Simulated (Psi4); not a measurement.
# HO2 (SMILES [O]O), step by step

Wanted: a geometry optimisation (UHF/6-311G**), then vibrational wavenumbers, then a single-point energy (UMP2/cc-pVTZ) of HO2. 

The results are computed with Psi4 1.11.

**Experimental background.**

Laser magnetic resonance on the gaseous radical gives the rotational constants. An early determination, taken from a reference work, has A = 20.358 ± 0.003 cm⁻¹, B = 1.1179 ± 0.0008 cm⁻¹ and C = 1.0567 ± 0.0005 cm⁻¹ [3].

Matrix-isolation spectroscopy gives the vibrational fundamentals. A reference work lists the O–H stretch at 3414 cm⁻¹, the bend at 1389 cm⁻¹ and the O–O stretch at 1101 cm⁻¹ [8]. Infrared spectra of carbon-doped solid argon at 10 K, irradiated with vacuum-ultraviolet light, show a band at 1388.5 cm⁻¹ that is assigned to HOO and labelled ν₁ [7]. Its position is that of the bend, usually numbered ν₂. The O–H stretch needs the most care in a comparison: a harmonic calculation on the free molecule should lie higher by roughly 250 cm⁻¹, mostly through anharmonicity, with a matrix shift of some 20 cm⁻¹ included.

Electron spectroscopy of the gas gives a vertical ionisation energy of 11.5 eV for the outermost valence shell [1]. Another reference work gives a first ionisation energy of 11.35 ± 0.01 eV [2]. The lower figure is what would be expected of an adiabatic threshold, so the two need not conflict.

Thermochemical compilations give the enthalpy of formation of the gas from the elements. One evaluation has 15.2 kJ/mol at 0 K and 12.3 kJ/mol at 298 K [4]. An older 298 K value of 13.8 ± 3.3 kJ/mol [6] agrees with the latter within its uncertainty, whereas another old value, 22.2 ± 8 kJ/mol [5], is too high. Zero-point motion raises the 0 K enthalpy by roughly 15 kJ/mol over a purely electronic reaction energy, because the radical holds more zero-point energy than the H₂ and O₂ from which it is formed.

Sources

[1] a printed reference work, on molecular photoionization in astrophysics and aeronomy
[2] a printed reference work, on ionisation energies of gas-phase atoms and small molecules
[3] a printed reference work, on laser magnetic resonance spectra of gaseous free radicals
[4] a printed reference work, on gas-phase enthalpies of formation of atmospheric species
[5] a printed reference work, on heats of formation of free radicals
[6] a printed reference work, on standard thermodynamic properties of minerals and gases
[7] "Laboratory experiments on the low temperature formation of carbonaceous grains in the ISM" (2017, arXiv:1710.08445)
[8] a printed reference work, on vibrational frequencies of small inorganic molecules

This is context; the session makes no direct comparison.

## 1. The structure to begin with

HO2: 3 atoms, total charge 0, spin state doublet. As SMILES, `[O]O`. Geometry: relaxed at GFN2-xTB (4 decimals). The run starts from this shape.

Bond lengths: O1–O2 1.302 Å, O2–H3 0.983 Å. Angles: O1–O2–H3 108.4°.

## 2. A structure relaxation at UHF/6-311G(d,p) (density fitting) (run 1)

The input, ho2.sdf:

```

     RDKit          3D

  3  2  0  0  0  0  0  0  0  0999 V2000
   -0.3665    0.9475   -0.0942 O   0  0  0  0  0  1  0  0  0  0  0  0
   -0.2398   -0.3466   -0.1684 O   0  0  0  0  0  0  0  0  0  0  0  0
    0.6063   -0.6009    0.2626 H   0  0  0  0  0  0  0  0  0  0  0  0
  2  1  1  0
  3  2  1  0
M  RAD  1   1   2
M  END
$$$$
```

The input, ho2.py:

```python
import psi4
from rdkit import Chem

psi4.set_memory(1600000000)
psi4.set_num_threads(1)
psi4.set_output_file('run.log', False)

rd = Chem.SDMolSupplier('ho2.sdf', removeHs=False, sanitize=False)[0]
xyz = rd.GetConformer().GetPositions()
atoms = '\n'.join(f'{a.GetSymbol()} {x:.4f} {y:.4f} {z:.4f}' for a, (x, y, z) in zip(rd.GetAtoms(), xyz))
geom = psi4.geometry('0 2\n' + atoms + '')

psi4.set_options({
    'basis': '6-311G**',
    'reference': 'uhf',
    'geom_maxiter': 60,
})

result = psi4.optimize("hf")
print(f'total energy {result:.8f} hartree = {result * 27.211386:.5f} eV')
geom.save_xyz_file('final.xyz', False)
```

Command:

```bash
$ python ho2.py
```

run.log:

```text
[...]
  Running in cs symmetry.
[...]
  Nuclear repulsion =   32.582537714722456
[...]
  Multiplicity = 2
[...]
  Nalpha       = 9
  Nbeta        = 8
[...]
    Number of basis functions: 42
[...]
   @DF-UHF iter   0:  -150.21982424957162   -1.50220e+02   1.02321e-03
[...]
   @DF-UHF iter   8:  -150.21880015699060   -8.52651e-13   5.98820e-09 DIIS
[...]
   @S^2 Observed:                7.593369262E-01
[...]
  @DF-UHF Final Energy:  -150.21880015699060
   => Energetics <=
    Nuclear Repulsion Energy =             32.8851493069070031
    One-Electron Energy =                -272.4021410071168248
    Two-Electron Energy =                  89.2981915432192181
    Total Energy =                       -150.2188001569905964
  UHF NO Occupations:
  HONO-2 :    7 Ap 1.9982409
  HONO-1 :    1App 1.9978808
[...]
 Multipole Moments:
 ------------------------------------------------------------------------------------
     Multipole            Electronic (a.u.)      Nuclear  (a.u.)        Total (a.u.)
 ------------------------------------------------------------------------------------
 L = 1.  Multiply by 2.5417464519 to convert [e a0] to [Debye]
 Dipole X            :         -0.1187787            0.8670256            0.7482469
 Dipole Y            :          0.4442796           -0.7870345           -0.3427549
 Dipole Z            :          0.0000000            0.0000000            0.0000000
 Magnitude           :                                                    0.8230154
[...]
  -Total Gradient:
     Atom            X                  Y                   Z
    ------   -----------------  -----------------  -----------------
       1        0.000001121634    -0.000020574184     0.000000000000
       2        0.000042318900     0.000010216451     0.000000000000
       3       -0.000043440534     0.000010357734     0.000000000000
[...]
    Final optimized geometry and variables:
    Molecular point group: cs
    Full point group: Cs
    Geometry (in Angstrom), charge = 0, multiplicity = 2:
    O           -0.062190086247     0.675117610741     0.000000000000
    O            0.003896836090    -0.622202449722     0.000000000000
    H            0.925156182217    -0.839802004824     0.000000000000
[...]
```

On the terminal:

```text
Optimizer: Optimization complete!
total energy -150.21880016 hartree = -4087.66176 eV
```

Run time: 3.6 s. Hardware: 1 thread of Intel Xeon Platinum 8488C (Sapphire Rapids), shared host; peak memory 0.24 GiB.

Steps, from the record of the run:

```tsv
step	energy from the first frame kept (eV)	largest force (eV/Å)
0	0.0000	1.8690
1	-0.0381	0.2861
2	-0.0406	0.2427
3	-0.0412	0.0179
4	-0.0412	0.0023
```

After the run. Bond lengths: O1–O2 1.299 Å, O2–H3 0.947 Å. Angles: O1–O2–H3 106.2°.

## 3. Vibrational wavenumbers at UHF/6-311G(d,p) (density fitting) (run 2)

The input, ho2.dat:

```
memory 1600 mb

molecule molecule1 {
  0 2
  O
  O 1 1.299002
  H 2 0.946609 1 106.20578
  units angstrom
  symmetry c1
}

set {
  reference uhf
  t 400.0
  rotational_symmetry_number 1
}

e, wfn = frequency('scf/6-311G**', return_wfn=True)
```

Command:

```bash
$ psi4 -n 1 ho2.dat ho2.out
```

ho2.out:

```text
[...]
  Running in c1 symmetry.
[...]
  Nuclear repulsion =   32.885153479256822
[...]
  Multiplicity = 2
[...]
  Nalpha       = 9
  Nbeta        = 8
[...]
    Number of basis functions: 42
[...]
   @DF-UHF iter   1:  -150.15897563836489   -6.81212e-01   7.35101e-03 DIIS/ADIIS
[...]
  -Total Gradient:
     Atom            X                  Y                   Z
    ------   -----------------  -----------------  -----------------
       1        0.000000074644    -0.000020811573    -0.000000000000
       2        0.000042651789     0.000008303696    -0.000000000000
       3       -0.000042726433     0.000012507878     0.000000000000
[...]
   @DF-UHF iter  17:  -150.21880015699935   -3.69482e-13   5.62791e-09 DIIS
[...]
   @S^2 Observed:                7.593369571E-01
[...]
  @DF-UHF Final Energy:  -150.21880015699935
   => Energetics <=
    Nuclear Repulsion Energy =             32.8851534792568216
    One-Electron Energy =                -272.4021491790413165
    Two-Electron Energy =                  89.2981955427851801
    Total Energy =                       -150.2188001569993219
  UHF NO Occupations:
  HONO-2 :    7  A 1.9982409
  HONO-1 :    8  A 1.9978808
[...]
 Multipole Moments:
 ------------------------------------------------------------------------------------
     Multipole            Electronic (a.u.)      Nuclear  (a.u.)        Total (a.u.)
 ------------------------------------------------------------------------------------
 L = 1.  Multiply by 2.5417464519 to convert [e a0] to [Debye]
 Dipole X            :         -0.0960221            0.8258624            0.7298403
 Dipole Y            :          0.4497468           -0.8301254           -0.3803786
 Dipole Z            :         -0.0000000            0.0000000           -0.0000000
 Magnitude           :                                                    0.8230156
[...]
  ==> Harmonic Vibrational Analysis <==
[...]
  Freq [cm^-1]                1267.8427           1608.7877           4074.0152
[...]
  Total E_0, Enthalpy at 0 [K]                                                         -150.20296542 [Eh]
[...]
  Total H, Enthalpy at  400.00 [K]                                                     -150.19781490 [Eh]
[...]
  Total G, Gibbs energy at  400.00 [K]                                                 -150.23411913 [Eh]
[...]
```

Wall time 4.2 s (1 thread of Intel Xeon Platinum 8488C (Sapphire Rapids), shared host); peak memory 0.21 GiB.

## 4. A single-point energy at UMP2/cc-pVTZ (density fitting, density fitting for correlation) (run 3)

The input, ho2.xyz:

```xyz
3
HO2
O     -0.361121     0.944857    -0.091573
O     -0.243282    -0.346393    -0.170266
H      0.576478    -0.563005     0.250615
```

The input, calc.py:

```python
import psi4

psi4.set_memory(1600000000)
psi4.set_num_threads(1)
psi4.core.set_output_file('run.log', False)

with open('ho2.xyz') as f:
    atoms = ''.join(f.readlines()[2:])
mol = psi4.geometry('0 2\n' + atoms + '')

psi4.set_options({
    'basis': 'cc-pVTZ',
    'reference': 'uhf',
    'freeze_core': True,
})

e_tot, wfn = psi4.energy("mp2", molecule=mol, return_wfn=True)
print(f'mp2 energy: {e_tot:.10f} Eh')
for k, v in sorted(psi4.core.scalar_variables().items()):
    print(f'{k:45s} {v:18.10f}')
```

Command:

```bash
$ python calc.py
```

run.log:

```text
[...]
  Running in cs symmetry.
[...]
  Nuclear repulsion =   32.885163401179653
[...]
  Multiplicity = 2
[...]
  Nalpha       = 9
  Nbeta        = 8
[...]
    Number of basis functions: 74
[...]
   @DF-UHF iter   1:  -150.17795474003475   -6.92340e-01   5.61406e-03 DIIS/ADIIS
[...]
   @DF-UHF iter  17:  -150.23790320195533   -1.05160e-12   5.98297e-09 DIIS
[...]
   @S^2 Observed:                7.613266302E-01
[...]
    Orbital Energies [Eh]
    ---------------------
    Alpha Occupied:
       1Ap   -20.678772     2Ap   -20.668307     3Ap    -1.594959
       4Ap    -1.204558     5Ap    -0.783035     1App   -0.761294
       6Ap    -0.681639     2App   -0.518699     7Ap    -0.514525
    Alpha Virtual:
       8Ap     0.140895     9Ap     0.342280    10Ap     0.565445
      11Ap     0.655841     3App    0.705359    12Ap     0.736583
      13Ap     0.749263     4App    0.804757    14Ap     0.809095
       5App    0.875857    15Ap     0.949525    16Ap     1.112102
      17Ap     1.320732     6App    1.508165    18Ap     1.573728
       7App    1.648043    19Ap     1.753802    20Ap     1.764400
[...]
  @DF-UHF Final Energy:  -150.23790320195533
   => Energetics <=
    Nuclear Repulsion Energy =             32.8851634011796534
    One-Electron Energy =                -272.4323473640408793
    Two-Electron Energy =                  89.3092807609058781
    Total Energy =                       -150.2379032019553620
  UHF NO Occupations:
  HONO-2 :    7 Ap 1.9979885
  HONO-1 :    1App 1.9973425
[...]
 Multipole Moments:
 ------------------------------------------------------------------------------------
     Multipole            Electronic (a.u.)      Nuclear  (a.u.)        Total (a.u.)
 ------------------------------------------------------------------------------------
 L = 1.  Multiply by 2.5417464519 to convert [e a0] to [Debye]
 Dipole X            :         -0.1625529            0.8669991            0.7044462
 Dipole Y            :          0.4332927           -0.7870634           -0.3537707
 Dipole Z            :          0.0000000            0.0000000            0.0000000
 Magnitude           :                                                    0.7882881
[...]
```

The script printed:

```text
mp2 energy: -150.6788181055 Eh
CURRENT CORRELATION ENERGY                         -0.4409149035
CURRENT ENERGY                                   -150.6788181055
CURRENT REFERENCE ENERGY                         -150.2379032020
CUSTOM SCS-MP2 CORRELATION ENERGY                  -0.4315219107
CUSTOM SCS-MP2 TOTAL ENERGY                      -150.6694251126
DD SOLVATION ENERGY                                 0.0000000000
HF KINETIC ENERGY                                 150.2098724269
HF POTENTIAL ENERGY                              -300.4477756288
HF TOTAL ENERGY                                  -150.2379032020
HF VIRIAL RATIO                                     2.0001866107
MP2 CORRELATION ENERGY                             -0.4409149035
MP2 DOUBLES ENERGY                                 -0.4409149035
MP2 OPPOSITE-SPIN CORRELATION ENERGY               -0.3283272417
MP2 SAME-SPIN CORRELATION ENERGY                   -0.1125876618
MP2 SINGLES ENERGY                                 -0.0000000000
MP2 TOTAL ENERGY                                 -150.6788181055
NUCLEAR REPULSION ENERGY                           32.8851634012
ONE-ELECTRON ENERGY                              -272.4323473640
PCM POLARIZATION ENERGY                             0.0000000000
PE ENERGY                                           0.0000000000
SCF ITERATION ENERGY                             -150.2379032020
SCF ITERATIONS                                     17.0000000000
SCF TOTAL ENERGY                                 -150.2379032020
SCS-MP2 CORRELATION ENERGY                         -0.4315219107
SCS-MP2 TOTAL ENERGY                             -150.6694251126
TWO-ELECTRON ENERGY                                89.3092807609
```

It took 1.8 s on 1 thread of Intel Xeon Platinum 8488C (Sapphire Rapids), shared host; peak memory 0.21 GiB.

## 5. Results

| quantity | value |
| --- | --- |
| run 1, UHF/6-311G**: total energy at the end | -150.21880 Eh |
| run 1, UHF/6-311G**: dipole moment | 2.09 D |
| run 1, UHF/6-311G**: HOMO energy (highest over α and β) | -13.06 eV |
| run 1, UHF/6-311G**: LUMO energy (lowest over α and β) | 3.68 eV |
| run 1, UHF/6-311G**: ⟨S²⟩ | 0.759 |
| run 2, UHF/6-311G**: lowest harmonic wavenumber | 1268 cm⁻¹ |
| run 2, UHF/6-311G**: highest harmonic wavenumber | 4074 cm⁻¹ |
| run 2, UHF/6-311G**: zero-point energy | 41.6 kJ/mol |
| run 2, UHF/6-311G**: ideal-gas entropy at 400 K (symmetry number 1 as used) | 57.0 cal/(mol K) |
| run 3, UMP2/cc-pVTZ: total energy | -150.67882 Eh |
| run 3, UMP2/cc-pVTZ: HOMO energy (Hartree–Fock orbitals) (highest over α and β) | -13.03 eV |
| run 3, UMP2/cc-pVTZ: LUMO energy (Hartree–Fock orbitals) (lowest over α and β) | 3.60 eV |
| run 3, UMP2/cc-pVTZ: correlation energy (2 core orbitals frozen) | -440.9 mEh |
| run 3, UMP2/cc-pVTZ: ⟨S²⟩ of the reference determinant | 0.761 |

What this shows: The optimisation (run 1, UHF/6-311G**) took 5 steps and changed the energy by -0.041 eV. All 3 modes (run 2, UHF/6-311G**) are real, so the shape is a minimum at this level.
